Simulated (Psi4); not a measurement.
# CH3F (fluoromethane): an attempt with Psi4

Wanted: a geometry optimisation of CH3F (fluoromethane).

Program for the calculation: Psi4 1.11.

1 further run of the same task is left out (set aside as unsound or not needed).

**Experimental background.**

The species is fluoromethane, a symmetric top of C₃ᵥ symmetry, and most of the values are compiled ones from reference works. The compiled geometry has a C–F bond of 1.383 Å, a C–H bond of 1.100 Å and an H–C–H angle of 110.6° [6]; a rounded C–F length of 139 pm is also tabulated [10]. Hard X-ray diffraction on the fluid near and above its critical point gave a C–F distance of 1.416 ± 0.008 Å, independent of density [9]. This distance, called an equilibrium one in the source, comes from a Debye-equation fit with a separate displacement parameter [9]. It exceeds the compiled 1.383 Å by 0.033 Å, about four times its stated uncertainty, and is unusually long for this molecule, so it is a poor reference for the free-molecule geometry. The rotational constant B, perpendicular to the symmetry axis, is 25536.12 MHz [8]. An older microwave value of 0.851204 cm⁻¹ [7] is about 0.07% lower on conversion; the former is preferred because it matches the well-established ground-state constant.

The C–F stretch ν₃ of the isolated monomer lies at 1048.6 cm⁻¹ in the infrared [13]. An older compiled value puts the CH₃ deformation ν₂ at 1468 cm⁻¹ [14], but this figure is closer to the degenerate deformation ν₅, which lies slightly above ν₂, so the assignment is doubtful. The electric dipole moment is given as 6.19 × 10⁻³⁰ C m [1], 1.85 D [2] and 1.858 D [3], which agree to within 0.01 D. The mean static polarisability, from the dielectric constant, is 3.30 × 10⁻⁴⁰ C² m² J⁻¹ [1].

Photoelectron spectroscopy gives an adiabatic ionisation energy of 12.54 eV and a vertical one of 13.05 eV for the 2e orbital [4]; another compilation has 12.47 eV for the first ionisation energy [5]. The vertical value is the one to set beside a calculation at the fixed geometry of the neutral molecule. Core-level binding energies from X-ray photoelectron spectroscopy are 293.6 ± 0.2 eV for C 1s and 692.4 ± 0.2 eV for F 1s [11]. The proton affinity is 598.9 kJ/mol [12], and the C–F bond strength, for dissociation into CH₃ and F, is 460 kJ/mol [10]. Relative to a static calculation, anharmonicity lowers the C–F stretch by roughly 20–30 cm⁻¹, zero-point energy lowers the bond strength by roughly 25 kJ/mol, and the dielectric polarisability includes a positive vibrational part beyond the electronic one.

The compiled ¹H NMR shifts of the methyl protons are 4.26 ppm [18], 4.3 ppm [17] and 4.5 ppm [16], and the geminal ²J(H–H) coupling is −9.6 Hz [15]; these are suited only to coarse comparison.

Sources

[1] a printed reference work, on molecular polarisabilities and hyperpolarisabilities of small molecules
[2] a printed reference work, on gas-phase electric dipole moments of small molecules
[3] a printed reference work, on permittivity and dipole moments of gases
[4] a printed reference work, on ionization energies of small gas-phase molecules
[5] a printed reference work, on gas-phase proton affinities and ionisation energies
[6] a printed reference work, on calculated and experimental geometries of small molecules
[7] a printed reference work, on microwave rotational spectroscopy of symmetric top molecules
[8] a printed reference work, on rotational energy levels of symmetric rotor molecules
[9] "The structure of fluid trifluoromethane and methylfluoride" (2000, arXiv:cond-mat/0006157)
[10] a printed reference work, on naming, properties and preparation of alkyl halides
[11] a printed reference work, on core-level binding energies of small gas molecules
[12] a printed reference work, on gas-phase proton affinities of small molecules
[13] a printed reference work, on infrared predissociation spectroscopy of size-selected molecular clusters
[14] a printed reference work, on photoelectron spectra of fluoromethanes and halogenated ethane
[15] a printed reference work, on geminal proton coupling constants in NMR spectroscopy
[16] a printed reference work, on proton NMR chemical shifts of organic groups
[17] a printed reference work, on proton NMR shifts, units and azeotrope tables
[18] a printed reference work, on proton NMR chemical shifts and substituent effects

This is context; the session makes no direct comparison.

## (1) The system as given

The species is CH3F (5 atoms), meant as a singlet with charge 0. SMILES: `CF`. All atoms were displaced at random from a relaxed shape. The run starts from this shape.

Bond lengths: C1–F2 1.350 Å, C1–H3 1.161 Å, C1–H4 1.049 Å, C1–H5 1.094 Å. Angles: F2–C1–H3 106.6°, F2–C1–H4 111.9°, F2–C1–H5 112.9°, H3–C1–H4 105.6°, H3–C1–H5 108.7°, H4–C1–H5 110.8°.

## (2) The run

Contents of job.py:

```python
import psi4

psi4.set_memory('1600 MB')
psi4.set_num_threads(1)
psi4.set_output_file('run.log', False)

mol = psi4.geometry("""
0 1
C     -0.007747     0.052515     0.014201
F      1.074803    -0.734791    -0.163650
H     -0.937448    -0.639228    -0.060222
H     -0.114414     0.751800    -0.760875
H     -0.016862     0.549373     0.988567
symmetry c1
""")

psi4.set_options(dict(basis='6-31+G**', mp_type='conv', scf_type='pk', geom_maxiter=40, g_convergence='gau', qc_module='ccenergy'))

E, wfn = psi4.optimize("mp3", molecule=mol, return_wfn=True)
print('E =', round(E, 9))
print(mol.to_string(dtype='xyz', units='Angstrom'))
```

The run is started by

```sh
$ python job.py
```

run.log:

```text
-----------------------------------------

    			 OPTKING 3.0: for geometry optimizations

    			        with contributions from

    			-----------------------------------------

[... 19 lines left out ...]
	IRC_CONVERGENCE                =            -0.7
[... 6 lines left out ...]
	ENSURE_BT_CONVERGENCE          =           False
[... 23 lines left out ...]
	G_CONVERGENCE                  =             GAU
	MAX_FORCE_G_CONVERGENCE        =         0.00045
	RMS_FORCE_G_CONVERGENCE        =          0.0003
	MAX_ENERGY_G_CONVERGENCE       =           1e-06
	MAX_DISP_G_CONVERGENCE         =          0.0018
	RMS_DISP_G_CONVERGENCE         =          0.0012
	FLEXIBLE_G_CONVERGENCE         =           False
[... 43 lines left out ...]
	                            ===> Fragment 1 <==

	 Z (Atomic Numbers)          Masses                          Geom
	       6.000000            12.000000         -1.08384182  0.80257325  0.18068833
	       9.000000            18.998403          0.96188120 -0.68521947 -0.15540135
	       1.000000             1.007825         -2.84072209 -0.50463157  0.04004924
	       1.000000             1.007825         -1.28541323  2.12403038 -1.28399304
	       1.000000             1.007825         -1.10106667  1.74149879  2.02197322

	 - Coordinate -           - BOHR/RAD -       - ANG/DEG -
	 R(1,2)           =         2.551757           1.350332
	 R(1,3)           =         2.194355           1.161202
	 R(1,4)           =         1.982970           1.049343
[... 18 lines of this table left out ...]
	 O(5,1,3,4)       =        -0.977930         -56.031257
```

Standard output:

```text
Traceback (most recent call last):
psi4.driver.p4util.exceptions.ManagedMethodError: Method=mp3 is not available for target derivative level (dertype=0) under conditions MP_TYPE=CONV, REFERENCE=RHF, FREEZE_CORE=FALSE, QC_MODULE=CCENERGY. See

During handling of the above exception, another exception occurred:

Traceback (most recent call last):
psi4.driver.p4util.exceptions.ManagedMethodError: Method=mp3 is not available for target derivative level (dertype=0) under conditions MP_TYPE=CONV, REFERENCE=RHF, FREEZE_CORE=FALSE, QC_MODULE=CCENERGY. See

During handling of the above exception, another exception occurred:

Traceback (most recent call last):
  File "job.py", line 19, in <module>
    E, wfn = psi4.optimize("mp3", molecule=mol, return_wfn=True)
psi4.driver.p4util.exceptions.MissingMethodError: Method=mp3 is not available for any derivative level under conditions MP_TYPE=CONV, REFERENCE=RHF, FREEZE_CORE=FALSE, QC_MODULE=CCENERGY. See Or did you mean? ep2 mp2 omp2 omp3 cc3 mp4 ci3 mp5 mp6 mp7 mp8 mp9 mp10 mp11 mp12 mp13 mp14 mp15 mp16 mp17 mp18 mp19 mp20 mp21 mp22 mp23 mp24 mp25 mp26 mp27 mp28 mp29 mp30 mp31 mp32 mp33 mp34 mp35 mp36 mp37 mp38 mp39 mp40 mp41 mp42 mp43 mp44 mp45 mp46 mp47 mp48 mp49 mp50 mp51 mp52 mp53 mp54 mp55 mp56 mp57 mp58 mp59 mp60 mp61 mp62 mp63 mp64 mp65 mp66 mp67 mp68 mp69 mp70 mp71 mp72 mp73 mp74 mp75 mp76 mp77 mp78 mp79 mp80 mp81 mp82 mp83 mp84 mp85 mp86 mp87 mp88 mp89 mp90 mp91 mp92 mp93 mp94 mp95 mp96 mp97 mp98 th3 ms0 ms1 ms2 mvs m05 m06 m11 mp2d
```

Wall time 0.98 s (1 thread of AMD EPYC 9B45 (Zen 5), shared host); peak memory 0.15 GiB.

## (3) What went wrong

The job stopped with an error part of the way.

The telling line is `psi4.driver.p4util.exceptions.ManagedMethodError: Method=mp3 is not available for target derivative level`. The program turns down these settings as typed.
